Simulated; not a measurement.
# Cd on a Ga site in GaAs

What does a Cd on a Ga site cost in GaAs, and how do its neighbours move? It is set in a cell of 32 host atoms, in the charges 0, -1.

Method: DFT LDA, scalar-relativistic, plane waves, PAW.

2 further runs of the same task are left out: 2 that didn't finish.

**What was measured.**

From a printed reference work, textbook, for a bulk crystal of GaAs at 298 K: lattice constant a 5.65325 ± 0.00002 Å.

The results are compared with them further down.

### 1 The starting structure

The structure is cubic, space group F-43m (No. 216). The conventional cell has a = 5.750 Å, b = 5.750 Å, c = 5.750 Å, α = 90.00°, β = 90.00°, γ = 90.00°. Around Ga (site symmetry -43m) lie 4 As at 2.49 Å. Around As (site symmetry -43m) lie 4 Ga at 2.49 Å.

Coordinates:

```xyz
2
Lattice="0.0000 2.8751 2.8751 2.8751 0.0000 2.8751 2.8751 2.8751 0.0000" Properties=species:S:1:pos:R:3 pbc="T T T"
Ga    0.0000    0.0000    0.0000
As    4.3126    4.3126    4.3126
```

Source of the structure: the Materials Project (structure only).

### 2 A first look at the start

Input file input.yaml:

```yaml
crystal:
  lattice:
    - [0.0, 2.87509105, 2.87509105]
    - [2.87509105, 0.0, 2.87509105]
    - [2.87509105, 2.87509105, 0.0]
  atoms:
    - { symbol: Ga, position: [0.0, 0.0, 0.0] }
    - { symbol: As, position: [0.75, 0.75, 0.75] }
basis:
  ecutwfc: 420
kpoints:
  mp_grid: { grid: [6, 6, 6] }
hamiltonian:
  xc: lda
scf:
  occupations: { method: gaussian, width: 0.1 }
output:
  forces: true
  stress: true
  eigenvalues: true
```

The run is started by

```bash
$ dft run input.yaml --threads 4 --pin off --max-ram 8192MiB --backend cpu --events-out ev --progress --plain --runs-dir out
```

What it wrote, shortened:

```text
Warning: RAYON_NUM_THREADS=4 ignored (pool sized by the plan → 4); use --threads N
[...]
Pseudopotentials: kind: paw
Pseudopotential: Ga, paw, valence charge 13, recommended cutoff 420 eV (normal), Ga.paw
Pseudopotential: As, paw, valence charge 15, recommended cutoff 420 eV (normal), As.paw
Functional definition: SPW92
[...]
Crystal: 2 atoms, lattice volume = 47.532 Å³
Basis set: ecut = 420 eV, 941 PW (Γ)
Bands: 18, of which v1, the nominal top of the filled ones, is band 14 counted from 1 (13 counted from 0)
Symmetry: 24 space group operations
Space group: F-43m (ITA 216), of the structure as read, at distance tolerance 3.6e-5 Å
k-points: 16 of 216 (time reversal used)
[...]
SCF converged after 6 iterations
Free energy (F): -8481.213051 eV
[...]
E sigma→0 (E₀):  -8481.212671 eV
Entropy (-TS):   -0.000761 eV (-0.381 meV/atom)
Fermi energy:    7.242201 eV
[...]
--- Forces (eV/Å), atoms counted from 1 ---
  atom   1  Ga    -0.00000000     0.00000000    -0.00000000
  atom   2  As     0.00000000    -0.00000000     0.00000000
[...]
--- Stress (GPa, compression-positive) ---
       -4.667359      -0.000000      -0.000000
       -0.000000      -4.667359       0.000000
       -0.000000       0.000000      -4.667359
  P = ⅓ Tr σ = -4.6674 GPa (-46.674 kbar)
--- Band table (eV; the first three rows and the last of 16) ---
  k-point 0: bands = ["-28.0251", "-28.0251", "-28.0251", "-28.0168", "-28.0168", "-7.6140", "-7.6140", "-7.6140", "-7.5477", "-7.5477", "-5.2243", "7.1205", "7.2090", "7.2090", "7.2090", "10.8719", "10.8719", "10.8719"]
[...]
```

Run time: 0.57 s. Hardware: 4 threads of Arm Neoverse V1, shared host; peak memory 0.31 GiB.

From the probe: pressure -4.7 GPa, largest force 0.00 eV/Å, gap on this mesh none (metal). By this gap the next run takes a mesh of 12×12×12.

### 3 The relaxation

input.yaml, as its differences from that of step 2:

```diff
@@ -11,3 +11,3 @@
 kpoints:
-  mp_grid: { grid: [6, 6, 6] }
+  mp_grid: { grid: [12, 12, 12] }
 hamiltonian:
@@ -20 +20,10 @@
   eigenvalues: true
+  write_density: true
+  write_potential: true
+  elf: true
+  volumetric_format: npy
+relax:
+  adjacent_minimum: "off"
+  f_tol: 0.005
+  max_steps: 80
+  cell: { stress_tol: 0.05 }
```

The run is started by

```bash
$ dft run input.yaml --threads 4 --pin off --max-ram 8192MiB --backend cpu --events-out ev --progress --plain --runs-dir out
```

What it wrote:

```text
Warning: RAYON_NUM_THREADS=4 ignored (pool sized by the plan → 4); use --threads N
Engine: dft, aarch64-unknown-linux-gnu
[... 4 set-up lines as earlier in the session ...]
  exchange = slater_x
  correlation = pw_c
Crystal: 2 atoms, lattice volume = 47.532 Å³
Basis set: ecut = 420 eV, 941 PW (Γ)
Bands: 18, of which v1, the nominal top of the filled ones, is band 14 counted from 1 (13 counted from 0)
[... 2 set-up lines as earlier in the session ...]
k-points: 72 of 1728 (time reversal used)
Non-local potential: Ga, projectors of the file, l = 0: 2, l = 1: 2, l = 2: 3, l = 3: 1
Non-local potential: As, projectors of the file, l = 0: 2, l = 1: 2, l = 2: 3, l = 3: 1
PAW form: soft (Blöchl's): semilocal exchange-correlation on the pseudo side does not see the compensation charge
PAW frozen core: Ga, regenerated for the run's functional, and the local potential with it (the file was generated under x = pbe(κ = 0.804, μ = 0.2195149727645171), c = pbe(β = 0.06672455060314922))
PAW frozen core: As, regenerated for the run's functional, and the local potential with it (the file was generated under x = pbe(κ = 0.804, μ = 0.2195149727645171), c = pbe(β = 0.06672455060314922))
PAW one-centre angular grid: Ga, 590 points (default); XC on 64 Gauss nodes
PAW one-centre angular grid: As, 590 points (default); XC on 64 Gauss nodes
Initial density: superposition of atomic densities (neutral atoms: chi_scale 0, normalization atom), corrected by the library's trained network
Initial wavefunctions: pseudopotential atomic-orbital guess
Functional: x = slater, c = lda
SCF iter   1: F=—  HF=-8481.243875 eV  |F-HF|=—  |Δ(HF+E_count)|=         —  Δρ=5.30e-3  dr2=9.72e-3  ethr=1.77e-3  ⟨swp⟩=5.3  Hψ=6030  notcnv=0
preconditioner: auto → none  [insulator: Δε(μ)=0.676 eV  Ē_g=15.226 eV  σ=0.100 eV  W_gap=0.77  n_scr=14 (ndim 8)  ℏωp=22.9 eV  f_vac=0.105  D(μ)=0.03/eV (n_scr^D=0)  ε∞_Penn≈3.3]
SCF iter   2: F=—  HF=-8481.240563 eV  |F-HF|=—  |Δ(HF+E_count)|=   3.31e-3  Δρ=2.58e-3  dr2=1.31e-3  ethr=3.47e-5  ⟨swp⟩=2.2  Hψ=2557  notcnv=0
SCF iter   3: F=—  HF=-8481.240445 eV  |F-HF|=—  |Δ(HF+E_count)|=   1.17e-4  Δρ=8.04e-4  dr2=2.37e-4  ethr=4.69e-6  ⟨swp⟩=2.0  Hψ=1930  notcnv=0
SCF iter   4: F=—  HF=-8481.240373 eV  |F-HF|=—  |Δ(HF+E_count)|=   7.26e-5  Δρ=2.70e-4  dr2=1.53e-5  ethr=8.46e-7  ⟨swp⟩=2.0  Hψ=1943  notcnv=0
SCF iter   5: F=—  HF=-8481.240371 eV  |F-HF|=—  |Δ(HF+E_count)|=   2.14e-6  Δρ=2.01e-5  dr2=1.04e-7  ethr=5.46e-8  ⟨swp⟩=2.0  Hψ=1798  notcnv=0
SCF iter   6: F=-8481.240371 eV  HF=-8481.240371 eV  |F-HF|=2.54e-8  |Δ(HF+E_count)|=   4.00e-9  Δρ=7.24e-6  dr2=1.32e-8  ethr=3.57e-10  ⟨swp⟩=8.6  Hψ=9354  notcnv=0
SCF 1 converged in 6 iterations: F = -8481.240371 eV  dr2 = 1.32e-8
relax step   1: F+E_penalty+E_count = -8481.24037065 eV  Δ(F+E_penalty+E_count) = +0.000e0 eV  max|allowed force component| = 1.411e-16 eV/Å  Δτ_max = 0.0000 Å  P = -4.782 GPa  Ω = 47.532 Å³  (6 SCF iters, dr2 threshold 1.00e-7 eV, accepted)
[... 14 lines left out ...]
relax step   2: F+E_penalty+E_count = -8481.29692325 eV  Δ(F+E_penalty+E_count) = -5.655e-2 eV  max|allowed force component| = 3.010e-17 eV/Å  Δτ_max = 0.0000 Å  P = -0.765 GPa  Ω = 44.449 Å³  energy of the carried Pulay correction = +5.232e-4 eV  (6 SCF iters, dr2 threshold 2.00e-7 eV, accepted)
[... 17 lines left out ...]
relax step   4: F+E_penalty+E_count = -8481.29813170 eV  Δ(F+E_penalty+E_count) = -1.650e-5 eV  max|allowed force component| = 2.400e-17 eV/Å  Δτ_max = 0.0000 Å  P = -0.003 GPa  Ω = 43.984 Å³  energy of the carried Pulay correction = +6.052e-4 eV  (3 SCF iters, dr2 threshold 4.14e-8 eV, accepted)
[... 10 lines left out ...]
relax step   5: F+E_penalty+E_count = -8481.29756328 eV  Δ(F+E_penalty+E_count) = +5.684e-4 eV  max|allowed force component| = 3.527e-17 eV/Å  Δτ_max = 0.0000 Å  P = -0.006 GPa  Ω = 43.984 Å³  stress off target by 5.66e-3 GPa  SCF on the basis re-selected at this cell (its energy is not comparable with the rows above)  (6 SCF iters)
[... 1 line left out ...]
SCF converged after 6 iterations
Free energy (F): -8481.297563 eV
Harris-Foulkes:  -8481.297563 eV  (|F-HF|=0.00e0)
Internal energy: -8481.297563 eV  (E = F + TS)
E sigma→0 (E₀):  -8481.297563 eV
Entropy (-TS):   -0.000000 eV (-0.000 meV/atom)
Fermi energy:    8.491611 eV
--- Per-component energies (eV) ---
  E_band       = -315.035914
  E_kinetic    = 220.937662
  E_local      = -3887.743092  (includes V_loc(G=0)·N_el)
  E_nonlocal   = -238.592239
  E_hartree    = 1958.217719
  E_xc         = -148.328585
  E_vxc        = -138.914596  (∫ρ·V_xc dr)
  E_paw        = -3666.630249  (= ΣΔE_a)
  E_vpaw       = -187.158934  (= ΣTr[D̂ρ^β])
  E_aug_tail   = -0.000107  (compensation charges beyond the density's cutoff)
  E_ewald      = -2722.962383
  E_core_change = 3.803710  (= ΣΔE_core)
  E_smearing   = -0.000000  (= −TS)
  E_closure    = 0.000000  (closes the sum)
  Σ components = -8481.297563   (vs F -8481.297563, Δ=0.00e0)
--- Forces (eV/Å), atoms counted from 1 ---
  atom   1  Ga    -0.00000000    -0.00000000     0.00000000
  atom   2  As     0.00000000     0.00000000     0.00000000
  max |Σ_I F_I| component: 5.90e-17 eV/Å
--- Stress (GPa, compression-positive) ---
       -0.005659      -0.000000       0.000000
       -0.000000      -0.005659       0.000000
       -0.000000       0.000000      -0.005659
  P = ⅓ Tr σ = -0.0057 GPa (-0.057 kbar)
--- Band table (eV; the first three rows and the last of 72) ---
  k-point 0: bands = ["-27.0886", "-27.0886", "-27.0886", "-27.0775", "-27.0775", "-6.7099", "-6.7099", "-6.7099", "-6.6250", "-6.6250", "-4.7399", "8.2379", "8.2379", "8.2379", "8.7242", "11.9334", "11.9334", "11.9334"]
  k-point 1: bands = ["-27.0886", "-27.0885", "-27.0885", "-27.0775", "-27.0775", "-6.7170", "-6.7081", "-6.7081", "-6.6252", "-6.6252", "-4.6549", "6.9846", "8.1186", "8.1186", "9.5834", "12.0872", "12.1085", "12.1085"]
  k-point 2: bands = ["-27.0885", "-27.0883", "-27.0883", "-27.0775", "-27.0775", "-6.7353", "-6.7034", "-6.7034", "-6.6253", "-6.6253", "-4.4074", "5.4494", "7.8399", "7.8399", "9.8334", "12.4977", "12.4977", "12.8979"]
  k-point 71: bands = ["-27.0883", "-27.0879", "-27.0866", "-27.0777", "-27.0768", "-6.8182", "-6.6758", "-6.6621", "-6.6368", "-6.6214", "-2.0660", "1.4370", "4.5555", "4.7462", "12.8914", "12.8993", "13.6262", "14.2068"]
--- Relaxed structure (4 steps of the walk, 4 accepted, 1 SCFs on fresh bases) ---
  F+E_penalty+E_count = -8481.29756328 eV   max|allowed force component| = 3.527e-17 eV/Å   (the final SCF, on the basis selected at the relaxed cell)
  cell:  # Å, volume = 43.9836 Å³
    - [-4.522142679194835e-34, 2.8016907953497006, 2.8016907953497006]
    - [2.8016907953497006, 6.19724623500926e-33, 2.8016907953497006]
    - [2.8016907953497006, 2.8016907953497006, 5.732293537007539e-33]
  atoms:
    - { symbol: Ga, position: [1.0742301641572324e-33, -8.962966195907535e-34, -1.0351545622132212e-33] }
    - { symbol: As, position: [0.7500000000000001, 0.7500000000000001, 0.7500000000000001] }
```

Run time: 9.2 s. Hardware: 4 threads of Arm Neoverse V1, shared host; peak memory 0.43 GiB.

Relaxation path:

```
step  energy from step 1 (eV/cell)  largest force component (eV/Å)  pressure (GPa)  volume (Å³)
   1                        0.0000                          0.0000           -4.78        47.53
   2                       -0.0566                          0.0000           -0.77        44.45
   3                       -0.0577                          0.0000            0.13        43.91
   4                       -0.0578                          0.0000            0.00        43.98
   5                       -0.0572                          0.0000           -0.01        43.98
```

Step 1 is the start. Step 5 repeats the geometry before it on a plane-wave basis chosen anew for that cell, so its energy need not be comparable with the rows above.

Lengths and angles in the start's conventional setting:

|  | before | after | change |
| --- | --- | --- | --- |
| a (Å) | 5.750 | 5.603 | -2.6 % |
| b (Å) | 5.750 | 5.603 | -2.6 % |
| c (Å) | 5.750 | 5.603 | -2.6 % |
| volume (Å³/atom) | 23.77 | 21.99 | -7.5 % |
| shortest distance (Å) | 2.490 | 2.426 | -2.6 % |
| space group (0.01 Å) | F-43m | F-43m | same |

The run keeps the 24 symmetry operations of the start, so it could not have lowered the symmetry.

Axes a, b and c in the maps are those of this run's conventional cell (a, b, c = 5.603, 5.603, 5.603 Å).

Density in a lattice plane of the grid's cell (edges 5.60 and 5.60 Å, at 0.000 of the third edge), which holds Ga.

Values in e/Å³, 12 rows by 12 columns:
```
 7.20  1.63  0.33  0.14  0.07  0.04  0.03  0.04  0.07  0.14  0.33  1.62
 0.44  0.33  0.22  0.15  0.10  0.07  0.05  0.07  0.10  0.15  0.22  0.33
 0.13  0.13  0.15  0.17  0.15  0.14  0.13  0.14  0.15  0.15  0.15  0.14
 0.05  0.07  0.10  0.15  0.22  0.33  0.44  0.33  0.22  0.15  0.10  0.07
 0.03  0.04  0.07  0.13  0.33  1.63  7.20  1.62  0.33  0.14  0.07  0.04
 0.02  0.03  0.05  0.13  0.44  7.20 52.22  7.20  0.44  0.13  0.05  0.03
 0.03  0.04  0.07  0.14  0.33  1.62  7.20  1.63  0.33  0.14  0.07  0.04
 0.05  0.07  0.10  0.15  0.22  0.33  0.44  0.33  0.22  0.15  0.10  0.07
 0.13  0.14  0.15  0.15  0.15  0.14  0.13  0.13  0.15  0.17  0.15  0.14
 0.44  0.33  0.22  0.15  0.10  0.07  0.05  0.07  0.10  0.15  0.22  0.33
 7.20  1.62  0.33  0.14  0.07  0.04  0.03  0.04  0.07  0.13  0.33  1.63
52.22  7.20  0.44  0.13  0.05  0.03  0.02  0.03  0.05  0.13  0.44  7.20
```
Columns run along the first of these edges and rows up along the second, over one cell in 12 and 12 even steps from the bottom left corner. Atoms in the plane (fractional): Ga at (0.00, 0.00), Ga at (0.50, 0.50).

ELF in the same plane.

Ten even steps from ' ' (0.01) to '@' (0.52):
```
    ::==++**++--..              ..--++**++==::  
::::==++**####++--....      ....--++####**++==::
==++++**%%@@%%##++--::......::--++##%%@@%%**++++
++++**%%@@@@@@%%##++==--::--==++##%%@@@@@@%%**++
==++**##@@@@@@@@@@##**++==++**##@@@@@@@@@@##**++
::--==++##%%@@@@@@%%**++++++**%%@@@@@@%%##++==--
....::--++##%%@@%%**++++==++++**%%@@%%##++--::..
    ....--++####**++==::::::==++**####++--....  
        ..--++**++==::      ::==++**++--..      
        ..::==++==--..  @@  ..--==++==::..      
        ..--++**++==::      ::==++**++--..      
    ....--++####**++==::::::==++**####++--....  
....::--++##%%@@%%**++++==++++**%%@@%%##++--::..
::--==++##%%@@@@@@%%**++++++**%%@@@@@@%%##++==--
==++**##@@@@@@@@@@##**++==++**##@@@@@@@@@@##**++
++++**%%@@@@@@%%##++==--::--==++##%%@@@@@@%%**++
==++++**%%@@%%##++--::......::--++##%%@@%%**++++
::::==++**####++--....      ....--++####**++==::
    ::==++**++--..              ..--++**++==::  
@@  ..--==++==::..              ..::==++==--..  
```
Columns run along the first of these edges and rows up along the second, over one cell in 24 and 20 even steps from the bottom left corner. Atoms in the plane (fractional): Ga at (0.00, 0.00), Ga at (0.50, 0.50).

Both are smooth fields of the valence electrons: close to the nuclei they are not physical.

Maxima of ELF outside the ion cores: 0.76 on the As–Ga line, 1.0 Å from As.

### 4 Second relaxation

input.yaml, as its differences from that of step 3:

```diff
@@ -2,5 +2,5 @@
   lattice:
-    - [0.0, 2.87509105, 2.87509105]
-    - [2.87509105, 0.0, 2.87509105]
-    - [2.87509105, 2.87509105, 0.0]
+    - [0.0, 2.8016907953, 2.8016907953]
+    - [2.8016907953, 0.0, 2.8016907953]
+    - [2.8016907953, 2.8016907953, 0.0]
   atoms:
@@ -15,3 +15,3 @@
 scf:
-  occupations: { method: gaussian, width: 0.1 }
+  occupations: { method: gaussian, width: 0.02 }
 output:
```

The run is started by

```bash
$ dft run input.yaml --threads 4 --pin off --max-ram 8192MiB --backend cpu --events-out ev --progress --plain --runs-dir out
```

What it wrote, shortened:

```text
Warning: RAYON_NUM_THREADS=4 ignored (pool sized by the plan → 4); use --threads N
[...]
[... 4 set-up lines as earlier in the session ...]
[...]
Crystal: 2 atoms, lattice volume = 43.984 Å³
Basis set: ecut = 420 eV, 869 PW (Γ)
[...]
--- Relaxed structure (1 steps of the walk, 1 accepted, 1 SCFs on fresh bases) ---
  F+E_penalty+E_count = -8481.29756326 eV   max|allowed force component| = 1.203e-16 eV/Å   (the final SCF, on the basis selected at the relaxed cell)
  cell:  # Å, volume = 43.9836 Å³
    - [0.0, 2.8016907953, 2.8016907953]
    - [2.8016907953, 0.0, 2.8016907953]
    - [2.8016907953, 2.8016907953, 0.0]
  atoms:
    - { symbol: Ga, position: [0.0, 0.0, 0.0] }
    - { symbol: As, position: [0.75, 0.75, 0.75] }
```

It took 3.6 s on 4 threads of Arm Neoverse V1, shared host; peak memory 0.4 GiB.

Relaxation path:

| step | E - E(step 1) (eV/cell) | largest force component (eV/Å) | pressure (GPa) | volume (Å³) |
| --- | --- | --- | --- | --- |
| 1 | 0.0000 | 0.0000 | -0.01 | 43.98 |
| 2 | 0.0000 | 0.0000 | -0.01 | 43.98 |

Step 1 is the start. Step 2 repeats the geometry before it on a plane-wave basis chosen anew for that cell, so its energy need not be comparable with the rows above.

Lengths and angles in the start's conventional setting:

|  | before | after | change |
| --- | --- | --- | --- |
| a (Å) | 5.603 | 5.603 | 0.0 % |
| b (Å) | 5.603 | 5.603 | 0.0 % |
| c (Å) | 5.603 | 5.603 | 0.0 % |
| volume (Å³/atom) | 21.99 | 21.99 | 0.0 % |
| shortest distance (Å) | 2.426 | 2.426 | 0.0 % |
| space group (0.01 Å) | F-43m | F-43m | same |

The run keeps the 24 symmetry operations of the start, so it could not have lowered the symmetry.

The maps below are laid out on this run's own conventional cell (a, b, c = 5.603, 5.603, 5.603 Å).

Density in a lattice plane of the grid's cell (edges 5.60 and 5.60 Å, at 0.000 of the third edge), which holds Ga.

Ten even steps from ' ' (0.02 e/Å³) to '@' (52.22 e/Å³):
```
==::                                          ::
                                                
                                                
                                                
                                                
                                                
                                                
                                                
                      ::==::                    
                    ..++@@++..                  
                      ::==::                    
                                                
                                                
                                                
                                                
                                                
                                                
                                                
==::                                          ::
@@++..                                      ..++
```
Columns run along the first of these edges and rows up along the second, over one cell in 24 and 20 even steps from the bottom left corner. Atoms in the plane (fractional): Ga at (0.00, 0.00), Ga at (0.50, 0.50).

ELF in the same plane.

Values, 12 rows by 12 columns:
```
0.08 0.19 0.31 0.34 0.15 0.05 0.02 0.05 0.15 0.34 0.31 0.19
0.26 0.31 0.47 0.47 0.31 0.15 0.09 0.15 0.31 0.47 0.47 0.31
0.26 0.34 0.47 0.51 0.47 0.34 0.26 0.34 0.47 0.50 0.47 0.34
0.09 0.15 0.31 0.47 0.47 0.31 0.26 0.31 0.47 0.47 0.31 0.15
0.02 0.05 0.15 0.34 0.31 0.19 0.08 0.19 0.31 0.34 0.15 0.05
0.01 0.02 0.09 0.26 0.26 0.08 0.50 0.08 0.26 0.26 0.09 0.02
0.02 0.05 0.15 0.34 0.31 0.19 0.08 0.19 0.31 0.34 0.15 0.05
0.09 0.15 0.31 0.47 0.47 0.31 0.26 0.31 0.47 0.47 0.31 0.15
0.26 0.34 0.47 0.50 0.47 0.34 0.26 0.34 0.47 0.51 0.47 0.34
0.26 0.31 0.47 0.47 0.31 0.15 0.09 0.15 0.31 0.47 0.47 0.31
0.08 0.19 0.31 0.34 0.15 0.05 0.02 0.05 0.15 0.34 0.31 0.19
0.50 0.08 0.26 0.26 0.09 0.02 0.01 0.02 0.09 0.26 0.26 0.08
```
Columns run along the first of these edges and rows up along the second, over one cell in 12 and 12 even steps from the bottom left corner. Atoms in the plane (fractional): Ga at (0.00, 0.00), Ga at (0.50, 0.50).

Both are smooth fields of the valence electrons: close to the nuclei they are not physical.

The highest ELF values outside the cores: 0.76 on the As–Ga line, 1.0 Å from As.

### 5 Seeking the band edges of the host

input.yaml, as its differences from that of step 4:

```diff
@@ -10,4 +10,6 @@
   ecutwfc: 420
+  xc_grid: 2
 kpoints:
   mp_grid: { grid: [12, 12, 12] }
+  band_path: { path: [VBM, CBM], npoints: 2 }
 hamiltonian:
@@ -20,10 +22 @@
   eigenvalues: true
-  write_density: true
-  write_potential: true
-  elf: true
-  volumetric_format: npy
-relax:
-  adjacent_minimum: "off"
-  f_tol: 0.005
-  max_steps: 80
-  cell: { stress_tol: 0.05 }
```

The run is started by

```bash
$ dft run input.yaml --threads 4 --pin off --max-ram 8192MiB --backend cpu --events-out ev --progress --plain --runs-dir out
```

What it wrote, shortened:

```text
[...]
SCF converged after 6 iterations
Free energy (F): -8481.297564 eV
[...]
E sigma→0 (E₀):  -8481.297564 eV
Fermi energy:    8.481527 eV
[...]
--- Forces (eV/Å), atoms counted from 1 ---
  atom   1  Ga    -0.00000000     0.00000000     0.00000000
  atom   2  As     0.00000000    -0.00000000    -0.00000000
[...]
--- Stress (GPa, compression-positive) ---
       -0.005718       0.000000       0.000000
       -0.000000      -0.005718       0.000000
       -0.000000       0.000000      -0.005718
  P = ⅓ Tr σ = -0.0057 GPa (-0.057 kbar)
--- Band table (eV; the first three rows and the last of 72) ---
  k-point 0: bands = ["-27.0885", "-27.0885", "-27.0885", "-27.0775", "-27.0775", "-6.7097", "-6.7097", "-6.7097", "-6.6249", "-6.6249", "-4.7399", "8.2379", "8.2379", "8.2379", "8.7242", "11.9334", "11.9334", "11.9334"]
[...]
```

Run time: 2.7 s. Hardware: 4 threads of Arm Neoverse V1, shared host; peak memory 0.39 GiB.

bands.tsv puts the valence top at k = (0.000, 0.000, 0.000) and the conduction bottom at (0.000, 0.000, 0.000) (fractions of the reciprocal vectors), 0.486 eV apart.

[end of part 1 of 3]
